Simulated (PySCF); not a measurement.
# LiH: magnetic properties

What do calculations give for the magnetic properties of LiH (`[LiH]`)?

Computed with PySCF 2.14.0 and routines of our own; the level stands in each step. Atoms count from 0.

**Experimental background.**

Lithium hydride, LiH, free molecule: measured properties

For the X ¹Σ⁺ ground state, reference works give an equilibrium bond length of 1.596 Å [7], with 1.59535 Å [9] and 1.60 Å [10] as further compiled values. The harmonic wavenumber ω_e is 1405.6 cm⁻¹ [7] or 1405.7 cm⁻¹ [6], and the rotational constant B_e is 7.514 cm⁻¹ [7]. Taken with the bond length, this B_e fits ⁷LiH. A rotational constant given simply as B, 7.51 cm⁻¹ [8], matches B_e and not the slightly smaller constant of the vibrational ground level.

The compiled dipole moments are 5.884 D [11], 5.88 D [10] and −5.882 D [12]. The last follows a convention in which a positive sign would put the negative charge on lithium [12], so its minus sign means Li⁺H⁻.

Three lines of the A ¹Σ⁺ – X ¹Σ⁺ system of ⁷LiH were measured by laser-induced fluorescence in a cold supersonic beam, with lithium supplied by laser ablation [5]. From v″ = 0 to v′ = 3, R(0) lies at 805798.1 GHz and R(1) at 805702.4 GHz; from v″ = 1 to v′ = 6, R(0) lies at 797837.6 GHz [5]. The wavemeter's absolute accuracy was ±0.6 GHz, and the frequencies agree with earlier tabulated ones or, for untabulated lines, with values from Dunham coefficients [5]. Each is a transition between single rovibrational levels, to be compared with a calculated level difference and not with a vertical excitation energy.

The compiled energy for dissociation into gaseous atoms is 56 kcal/mol at 0 K [3], and the bond enthalpy at 298 K is 56.91 ± 0.01 kcal/mol [1]. The zero-point energy, about 2 kcal/mol, has to be added to the 0 K value before it is compared with a calculated well depth. The standard enthalpy of formation of the gas is 139.2 kJ/mol [15], which is consistent with the 298 K bond enthalpy.

The compiled electron affinity is 0.342 ± 0.012 eV [4]. Two further compiled values belong to the deuterated molecule, LiD: a first ionization energy of 7.7 ± 0.1 eV [13], and a quadrupole coupling eqQ at the deuteron of 0.033 ± 0.001 MHz, from molecular beam resonance [14]. The isotope shift of the ionization energy is well below the quoted uncertainty.

One compiled dissociation energy, 2.43 eV, is labelled as a room-temperature value [2]. The label is doubtful, since the figure matches the 0 K energy and falls below the 298 K enthalpy.

Sources

[1] a printed reference work, on ionic radii and diatomic bond strengths tables
[2] a printed reference work, on covalent bonding in s-state diatomic molecules
[3] a printed reference work, on heats of formation and dissociation energies
[4] a printed reference work, on electron affinities of molecules and radicals
[5] "A supersonic beam of cold lithium hydride molecules" (2006, arXiv:physics/0612163)
[6] a printed reference work, on ab initio calculations of small molecule properties
[7] a printed reference work, on spectroscopic constants of diatomic molecules
[8] a printed reference work, on rotational energy levels and spectroscopy of linear molecules
[9] a printed reference work, on spectroscopic constants of diatomic molecules
[10] a printed reference work, on bond lengths and dipole moments of small molecules
[11] a printed reference work, on electric dipole moments of small molecules
[12] a printed reference work, on semiempirical orbital calculations compared with observed diatomic molecules
[13] a printed reference work, on gas-phase ionization energies and ion formation enthalpies
[14] a printed reference work, on hyperfine interactions from molecular beam resonance spectroscopy
[15] a printed reference work, on thermodynamic formation data for lead, lithium, magnesium compounds

This is context; the session makes no direct comparison.

### Step 1. The starting structure

2 atoms, charge 0, multiplicity 1; geometry from: GFN2-xTB.

### Step 2. Relaxing the molecule at PBE0-D3(BJ)/def2-SVP

Job settings and geometry (Å):

```
{"job": {"xc": "PBE0", "basis": "def2-SVP", "d3": "d3bj", "grid": 1, "kind": "geom"}, "charge": 0, "multiplicity": 1}
Li     0.688543    -0.002368    -0.003470
H     -0.685786     0.003637    -0.010679
```

Launch:

```
OMP_NUM_THREADS=1 python excited_run.py task.json out
```

This one command runs all jobs of the session in turn.

Output:

```text
step   0  E = -8.03604240  max force = 0.043572
step   1  E = -8.04393450  max force = 0.003885
step   2  E = -8.04400858  max force = 0.002025
step   3  E = -8.04403738  max force = 0.000099
step   4  E = -8.04403745  max force = 0.000002
optimisation converged
```

Run time: 0.7 s. Hardware: 1 thread of Intel Xeon Platinum 8488C, shared host.

Step by step:

```tsv
step	energy from step 0 (eV)	largest force component (eV/Å)
0	0.0000	2.2406
1	-0.2148	0.1998
2	-0.2168	0.1041
3	-0.2176	0.0051
4	-0.2176	0.0001
```

The bond:

```tsv
bond	before (Å)	after (Å)	change (Å)
Li0–H1	1.374	1.598	+0.223
```

The end geometry stands in the next job.

```tsv
at the end point	value
point group (found at 0.08 Å tolerance)	C∞v
rotational constants (GHz, main isotopes)	224.6, 224.6
dipole moment (D)	5.63
```

### Step 3. Magnetic properties: GIAO LC-wPBE/aug-pcSseg-2

Job settings and geometry (Å):

```
{"job": {"kind": "mag", "xc": "LC-wPBE", "basis": "aug-pcSseg-2"}, "charge": 0, "multiplicity": 1}
Li     0.800236    -0.002972    -0.002744
H     -0.797518     0.004240    -0.011405
```

Method: GIAO LC-wPBE/aug-pcSseg-2 magnetisability, rotational g tensor and spin-rotation constants, non-relativistic, gas phase.

Output:

```text
coarse grid: 1696 points
cycle   1  E = -8.0512341979  dE = -2.101e-01  |g| = 1.596e-01  |ddm| = 7.596e-01
cycle   2  E = -8.0623797866  dE = -1.115e-02  |g| = 1.815e-02  |ddm| = 2.259e-01
cycle   3  E = -8.0628934639  dE = -5.137e-04  |g| = 8.329e-03  |ddm| = 5.879e-02
cycle   4  E = -8.0630529978  dE = -1.595e-04  |g| = 2.062e-03  |ddm| = 3.938e-02
cycle   5  E = -8.0630644379  dE = -1.144e-05  |g| = 4.672e-04  |ddm| = 8.579e-03
cycle   6  E = -8.0630648725  dE = -4.345e-07  |g| = 6.367e-05  |ddm| = 1.854e-03
final grid: 16224 points
cycle   7  E = -8.0638181243  dE = -1.862e-05  |g| = 1.152e-03  |ddm| = 8.336e-03
cycle   8  E = -8.0638182876  dE = -1.634e-07  |g| = 1.193e-04  |ddm| = 1.107e-03
cycle   9  E = -8.0638182896  dE = -1.992e-09  |g| = 4.597e-06  |ddm| = 1.809e-04
cycle  10  E = -8.0638182897  dE = -2.352e-11  |g| = 1.484e-06  |ddm| = 3.346e-05
converged SCF energy = -8.0638182897

Magnetisability tensor (1e-30 J/T^2)
     -154.97        0.21       -0.25
        0.21     -109.10        0.00
       -0.25        0.00     -109.10
isotropic -124.39   principal values    -154.97   -109.09   -109.09
isotropic susceptibility -7.491 1e-6 cm^3/mol

Inertial axes            a          b          c
rot. const./GHz           -   224.6376   224.6376
chi total            -9.333     -6.570     -6.570
chi diamagnetic      -9.333    -21.862    -21.862
chi paramagnetic      0.000     15.292     15.292
quadrupole/D A       -4.230      2.115      2.115
g nuclear                 -     0.9280     0.9280
g electronic              -    -1.6139    -1.6139
g total                   -    -0.6858    -0.6858

Spin-rotation constants (kHz, H = +C I.J)
atom  isotope        aa         bb         cc
  0    7Li            -     10.886     10.886
  1     1H            -     -9.439     -9.439
```

Wall time 0.7 s (1 thread of Intel Xeon Platinum 8488C, shared host).

From this job:

```tsv
quantity	value
magnetisability	-124·10⁻³⁰ J/T²
molar susceptibility	-7.5·10⁻⁶ cm³/mol
rotational g (a, b, c)	–, -0.6858, -0.6858
```

### Step 4. Magnetic properties: GIAO B3LYP/cc-pVDZ

Job settings and geometry (Å):

```
{"job": {"kind": "mag", "xc": "B3LYP", "basis": "cc-pVDZ"}, "charge": 0, "multiplicity": 1}
Li     0.800236    -0.002972    -0.002744
H     -0.797518     0.004240    -0.011405
```

Level: GIAO B3LYP/cc-pVDZ magnetisability, rotational g tensor and spin-rotation constants, non-relativistic, gas phase.

Output:

```text
coarse grid: 1696 points
cycle   1  E = -8.0630252576  dE = -1.182e-01  |g| = 1.767e-01  |ddm| = 1.907e+00
cycle   2  E = -8.0730293024  dE = -1.000e-02  |g| = 1.142e-01  |ddm| = 1.107e+00
cycle   3  E = -8.0835975980  dE = -1.057e-02  |g| = 8.570e-03  |ddm| = 4.720e-01
cycle   4  E = -8.0836508741  dE = -5.328e-05  |g| = 3.789e-04  |ddm| = 3.163e-02
cycle   5  E = -8.0836511545  dE = -2.804e-07  |g| = 4.705e-05  |ddm| = 4.912e-03
final grid: 16224 points
cycle   6  E = -8.0836742044  dE = -6.192e-06  |g| = 9.979e-04  |ddm| = 1.558e-02
cycle   7  E = -8.0836746428  dE = -4.383e-07  |g| = 6.288e-04  |ddm| = 8.084e-03
cycle   8  E = -8.0836749174  dE = -2.747e-07  |g| = 1.214e-05  |ddm| = 2.438e-03
cycle   9  E = -8.0836749175  dE = -6.815e-11  |g| = 1.094e-06  |ddm| = 5.581e-05
converged SCF energy = -8.0836749175

Magnetisability tensor (1e-30 J/T^2)
     -170.27        0.20       -0.25
        0.20     -125.02        0.00
       -0.25        0.00     -125.02
isotropic -140.11   principal values    -170.27   -125.02   -125.02
isotropic susceptibility -8.437 1e-6 cm^3/mol

Inertial axes            a          b          c
rot. const./GHz           -   224.6376   224.6376
chi total           -10.254     -7.529     -7.529
chi diamagnetic     -10.254    -21.854    -21.854
chi paramagnetic      0.000     14.325     14.325
quadrupole/D A       -3.177      1.589      1.589
g nuclear                 -     0.9280     0.9280
g electronic              -    -1.5117    -1.5117
g total                   -    -0.5837    -0.5837

Spin-rotation constants (kHz, H = +C I.J)
atom  isotope        aa         bb         cc
  0    7Li            -      7.917      7.917
  1     1H            -     -9.071     -9.071
```

Run time: 0.25 s. Hardware: 1 thread of Intel Xeon Platinum 8488C, shared host.

In short:

```tsv
quantity	value
magnetisability	-140·10⁻³⁰ J/T²
molar susceptibility	-8.4·10⁻⁶ cm³/mol
rotational g (a, b, c)	–, -0.5837, -0.5837
```

### Step 5. Magnetic properties: GIAO B3LYP/6-31++G**

Job settings and geometry (Å):

```
{"job": {"kind": "mag", "xc": "B3LYP", "basis": "6-31++G**"}, "charge": 0, "multiplicity": 1}
Li     0.800236    -0.002972    -0.002744
H     -0.797518     0.004240    -0.011405
```

With the program's defaults for keys left out, this is: GIAO B3LYP/6-31++G** magnetisability, rotational g tensor and spin-rotation constants, non-relativistic, gas phase.

Output:

```text
coarse grid: 1696 points
cycle   1  E = -8.0603652918  dE = -1.229e-01  |g| = 1.749e-01  |ddm| = 9.252e-01
cycle   2  E = -8.0700278381  dE = -9.663e-03  |g| = 1.108e-01  |ddm| = 5.136e-01
cycle   3  E = -8.0794356315  dE = -9.408e-03  |g| = 7.940e-03  |ddm| = 2.240e-01
cycle   4  E = -8.0794808490  dE = -4.522e-05  |g| = 2.384e-04  |ddm| = 1.794e-02
cycle   5  E = -8.0794809727  dE = -1.237e-07  |g| = 3.289e-05  |ddm| = 1.456e-03
final grid: 16224 points
cycle   6  E = -8.0833077138  dE = -6.229e-06  |g| = 8.303e-04  |ddm| = 6.620e-03
cycle   7  E = -8.0833080059  dE = -2.921e-07  |g| = 5.131e-04  |ddm| = 2.442e-03
cycle   8  E = -8.0833081789  dE = -1.730e-07  |g| = 1.335e-05  |ddm| = 8.810e-04
cycle   9  E = -8.0833081790  dE = -1.127e-10  |g| = 1.067e-06  |ddm| = 3.764e-05
converged SCF energy = -8.0833081790

Magnetisability tensor (1e-30 J/T^2)
     -164.09        0.15       -0.18
        0.15     -131.66        0.00
       -0.18        0.00     -131.66
isotropic -142.47   principal values    -164.10   -131.66   -131.66
isotropic susceptibility -8.580 1e-6 cm^3/mol

Inertial axes            a          b          c
rot. const./GHz           -   224.6376   224.6376
chi total            -9.882     -7.929     -7.929
chi diamagnetic      -9.882    -22.282    -22.282
chi paramagnetic      0.000     14.354     14.354
quadrupole/D A       -4.084      2.042      2.042
g nuclear                 -     0.9280     0.9280
g electronic              -    -1.5148    -1.5148
g total                   -    -0.5868    -0.5868

Spin-rotation constants (kHz, H = +C I.J)
atom  isotope        aa         bb         cc
  0    7Li            -      7.692      7.692
  1     1H            -     -9.430     -9.430
```

Wall time 0.24 s (1 thread of Intel Xeon Platinum 8488C, shared host).

Key values:

```tsv
quantity	value
magnetisability	-142·10⁻³⁰ J/T²
molar susceptibility	-8.6·10⁻⁶ cm³/mol
rotational g (a, b, c)	–, -0.5868, -0.5868
```

### Step 6. Magnetic properties: GIAO B3LYP/def2-QZVP

Job settings and geometry (Å):

```
{"job": {"kind": "mag", "xc": "B3LYP", "basis": "def2-QZVP"}, "charge": 0, "multiplicity": 1}
Li     0.800236    -0.002972    -0.002744
H     -0.797518     0.004240    -0.011405
```

Level: GIAO B3LYP/def2-QZVP magnetisability, rotational g tensor and spin-rotation constants, non-relativistic, gas phase.

Output:

```text
coarse grid: 1696 points
cycle   1  E = -8.0672324737  dE = -1.242e-01  |g| = 1.889e-01  |ddm| = 5.977e-01
cycle   2  E = -8.0771386947  dE = -9.906e-03  |g| = 1.185e-01  |ddm| = 3.885e-01
cycle   3  E = -8.0875089639  dE = -1.037e-02  |g| = 1.037e-02  |ddm| = 1.621e-01
cycle   4  E = -8.0875767746  dE = -6.781e-05  |g| = 4.091e-04  |ddm| = 1.628e-02
cycle   5  E = -8.0875770976  dE = -3.230e-07  |g| = 7.819e-05  |ddm| = 1.258e-03
final grid: 16224 points
cycle   6  E = -8.0884613092  dE = -5.388e-05  |g| = 1.808e-03  |ddm| = 6.131e-03
cycle   7  E = -8.0884618526  dE = -5.434e-07  |g| = 5.625e-04  |ddm| = 1.969e-03
cycle   8  E = -8.0884620178  dE = -1.653e-07  |g| = 2.098e-04  |ddm| = 9.003e-04
cycle   9  E = -8.0884620447  dE = -2.692e-08  |g| = 6.107e-06  |ddm| = 2.453e-04
cycle  10  E = -8.0884620448  dE = -1.929e-11  |g| = 1.206e-06  |ddm| = 1.044e-05
converged SCF energy = -8.0884620448

Magnetisability tensor (1e-30 J/T^2)
     -161.27        0.20       -0.24
        0.20     -117.02        0.00
       -0.24        0.00     -117.02
isotropic -131.77   principal values    -161.27   -117.02   -117.02
isotropic susceptibility -7.935 1e-6 cm^3/mol

Inertial axes            a          b          c
rot. const./GHz           -   224.6376   224.6376
chi total            -9.712     -7.047     -7.047
chi diamagnetic      -9.712    -21.986    -21.986
chi paramagnetic      0.000     14.939     14.939
quadrupole/D A       -3.940      1.970      1.970
g nuclear                 -     0.9280     0.9280
g electronic              -    -1.5765    -1.5765
g total                   -    -0.6485    -0.6485

Spin-rotation constants (kHz, H = +C I.J)
atom  isotope        aa         bb         cc
  0    7Li            -     10.405     10.405
  1     1H            -     -9.352     -9.352
```

Run time: 0.6 s. Hardware: 1 thread of Intel Xeon Platinum 8488C, shared host.

Key values:

```tsv
quantity	value
magnetisability	-132·10⁻³⁰ J/T²
molar susceptibility	-7.9·10⁻⁶ cm³/mol
rotational g (a, b, c)	–, -0.6485, -0.6485
```

### Step 7. Magnetic properties: GIAO B3LYP/pcseg-1

Job settings and geometry (Å):

```
{"job": {"kind": "mag", "xc": "B3LYP", "basis": "pcseg-1"}, "charge": 0, "multiplicity": 1}
Li     0.800236    -0.002972    -0.002744
H     -0.797518     0.004240    -0.011405
```

Level: GIAO B3LYP/pcseg-1 magnetisability, rotational g tensor and spin-rotation constants, non-relativistic, gas phase.

Output:

```text
coarse grid: 1696 points
cycle   1  E = -8.0654982067  dE = -1.221e-01  |g| = 1.785e-01  |ddm| = 7.780e-01
cycle   2  E = -8.0755263114  dE = -1.003e-02  |g| = 1.120e-01  |ddm| = 5.757e-01
cycle   3  E = -8.0854232904  dE = -9.897e-03  |g| = 8.905e-03  |ddm| = 2.494e-01
cycle   4  E = -8.0854762637  dE = -5.297e-05  |g| = 3.787e-04  |ddm| = 2.137e-02
cycle   5  E = -8.0854765135  dE = -2.499e-07  |g| = 5.263e-05  |ddm| = 1.815e-03
final grid: 16224 points
cycle   6  E = -8.0830752784  dE = -8.144e-06  |g| = 1.201e-03  |ddm| = 5.829e-03
cycle   7  E = -8.0830758937  dE = -6.153e-07  |g| = 7.123e-04  |ddm| = 3.800e-03
cycle   8  E = -8.0830762429  dE = -3.492e-07  |g| = 2.567e-05  |ddm| = 1.378e-03
cycle   9  E = -8.0830762435  dE = -5.545e-10  |g| = 3.827e-06  |ddm| = 7.173e-05
converged SCF energy = -8.0830762435

Magnetisability tensor (1e-30 J/T^2)
     -161.11        0.19       -0.23
        0.19     -118.96        0.00
       -0.23        0.00     -118.96
isotropic -133.01   principal values    -161.11   -118.96   -118.96
isotropic susceptibility -8.010 1e-6 cm^3/mol

Inertial axes            a          b          c
rot. const./GHz           -   224.6376   224.6376
chi total            -9.702     -7.164     -7.164
chi diamagnetic      -9.702    -21.891    -21.891
chi paramagnetic      0.000     14.727     14.727
quadrupole/D A       -3.844      1.922      1.922
g nuclear                 -     0.9280     0.9280
g electronic              -    -1.5542    -1.5542
g total                   -    -0.6262    -0.6262

Spin-rotation constants (kHz, H = +C I.J)
atom  isotope        aa         bb         cc
  0    7Li            -      9.703      9.703
  1     1H            -     -8.935     -8.935
```

Run time: 0.18 s. Hardware: 1 thread of Intel Xeon Platinum 8488C, shared host.

Key values:

```tsv
quantity	value
magnetisability	-133·10⁻³⁰ J/T²
molar susceptibility	-8.0·10⁻⁶ cm³/mol
rotational g (a, b, c)	–, -0.6262, -0.6262
```

### Step 8. Magnetic properties: GIAO B3LYP/pcSseg-1

Job settings and geometry (Å):

```
{"job": {"kind": "mag", "xc": "B3LYP", "basis": "pcSseg-1"}, "charge": 0, "multiplicity": 1}
Li     0.800236    -0.002972    -0.002744
H     -0.797518     0.004240    -0.011405
```

Level: GIAO B3LYP/pcSseg-1 magnetisability, rotational g tensor and spin-rotation constants, non-relativistic, gas phase.

Output:

```text
coarse grid: 1696 points
cycle   1  E = -8.0656071856  dE = -1.222e-01  |g| = 1.855e-01  |ddm| = 7.729e-01
cycle   2  E = -8.0757252699  dE = -1.012e-02  |g| = 1.141e-01  |ddm| = 5.730e-01
cycle   3  E = -8.0856945183  dE = -9.969e-03  |g| = 1.021e-02  |ddm| = 2.500e-01
cycle   4  E = -8.0857596701  dE = -6.515e-05  |g| = 4.290e-04  |ddm| = 2.283e-02
cycle   5  E = -8.0857599568  dE = -2.867e-07  |g| = 5.734e-05  |ddm| = 1.911e-03
final grid: 16224 points
cycle   6  E = -8.0833580043  dE = -7.848e-06  |g| = 1.244e-03  |ddm| = 5.784e-03
cycle   7  E = -8.0833586221  dE = -6.177e-07  |g| = 7.250e-04  |ddm| = 3.757e-03
cycle   8  E = -8.0833589711  dE = -3.490e-07  |g| = 2.946e-05  |ddm| = 1.373e-03
cycle   9  E = -8.0833589718  dE = -6.925e-10  |g| = 4.329e-06  |ddm| = 7.811e-05
converged SCF energy = -8.0833589718

Magnetisability tensor (1e-30 J/T^2)
     -160.80        0.19       -0.23
        0.19     -118.23        0.00
       -0.23        0.00     -118.23
isotropic -132.42   principal values    -160.80   -118.23   -118.23
isotropic susceptibility -7.974 1e-6 cm^3/mol

Inertial axes            a          b          c
rot. const./GHz           -   224.6376   224.6376
chi total            -9.684     -7.120     -7.120
chi diamagnetic      -9.684    -21.895    -21.895
chi paramagnetic      0.000     14.775     14.775
quadrupole/D A       -3.870      1.935      1.935
g nuclear                 -     0.9280     0.9280
g electronic              -    -1.5593    -1.5593
g total                   -    -0.6313    -0.6313

Spin-rotation constants (kHz, H = +C I.J)
atom  isotope        aa         bb         cc
  0    7Li            -     10.536     10.536
  1     1H            -     -8.946     -8.946
```

Run time: 0.2 s. Hardware: 1 thread of Intel Xeon Platinum 8488C, shared host.

From this job:

```tsv
quantity	value
magnetisability	-132·10⁻³⁰ J/T²
molar susceptibility	-8.0·10⁻⁶ cm³/mol
rotational g (a, b, c)	–, -0.6313, -0.6313
```

### Step 9. Magnetic properties: GIAO B3LYP/def2-TZVPD

Job settings and geometry (Å):

```
{"job": {"kind": "mag", "xc": "B3LYP", "basis": "def2-TZVPD"}, "charge": 0, "multiplicity": 1}
Li     0.800236    -0.002972    -0.002744
H     -0.797518     0.004240    -0.011405
```

Level: GIAO B3LYP/def2-TZVPD magnetisability, rotational g tensor and spin-rotation constants, non-relativistic, gas phase.

Output:

```text
coarse grid: 1696 points
cycle   1  E = -8.0657165040  dE = -1.231e-01  |g| = 1.888e-01  |ddm| = 7.944e-01
cycle   2  E = -8.0753442579  dE = -9.628e-03  |g| = 1.201e-01  |ddm| = 4.888e-01
cycle   3  E = -8.0860921239  dE = -1.075e-02  |g| = 1.066e-02  |ddm| = 2.339e-01
cycle   4  E = -8.0861640853  dE = -7.196e-05  |g| = 4.338e-04  |ddm| = 1.976e-02
cycle   5  E = -8.0861644366  dE = -3.513e-07  |g| = 7.447e-05  |ddm| = 1.798e-03
final grid: 16224 points
cycle   6  E = -8.0873511583  dE = -5.670e-06  |g| = 9.311e-04  |ddm| = 5.301e-03
cycle   7  E = -8.0873514974  dE = -3.392e-07  |g| = 5.464e-04  |ddm| = 2.504e-03
cycle   8  E = -8.0873516850  dE = -1.875e-07  |g| = 3.038e-05  |ddm| = 8.835e-04
cycle   9  E = -8.0873516854  dE = -4.501e-10  |g| = 3.203e-06  |ddm| = 4.202e-05
converged SCF energy = -8.0873516854

Magnetisability tensor (1e-30 J/T^2)
     -163.54        0.20       -0.24
        0.20     -119.02        0.00
       -0.24        0.00     -119.02
isotropic -133.86   principal values    -163.54   -119.02   -119.02
isotropic susceptibility -8.061 1e-6 cm^3/mol

Inertial axes            a          b          c
rot. const./GHz           -   224.6376   224.6376
chi total            -9.849     -7.167     -7.167
chi diamagnetic      -9.849    -21.935    -21.935
chi paramagnetic      0.000     14.768     14.768
quadrupole/D A       -3.728      1.864      1.864
g nuclear                 -     0.9280     0.9280
g electronic              -    -1.5585    -1.5585
g total                   -    -0.6305    -0.6305

Spin-rotation constants (kHz, H = +C I.J)
atom  isotope        aa         bb         cc
  0    7Li            -     10.214     10.214
  1     1H            -     -9.430     -9.430
```

It took 0.3 s on 1 thread of Intel Xeon Platinum 8488C, shared host.

Key values:

```tsv
quantity	value
magnetisability	-134·10⁻³⁰ J/T²
molar susceptibility	-8.1·10⁻⁶ cm³/mol
rotational g (a, b, c)	–, -0.6305, -0.6305
```

[end of part 1 of 2]
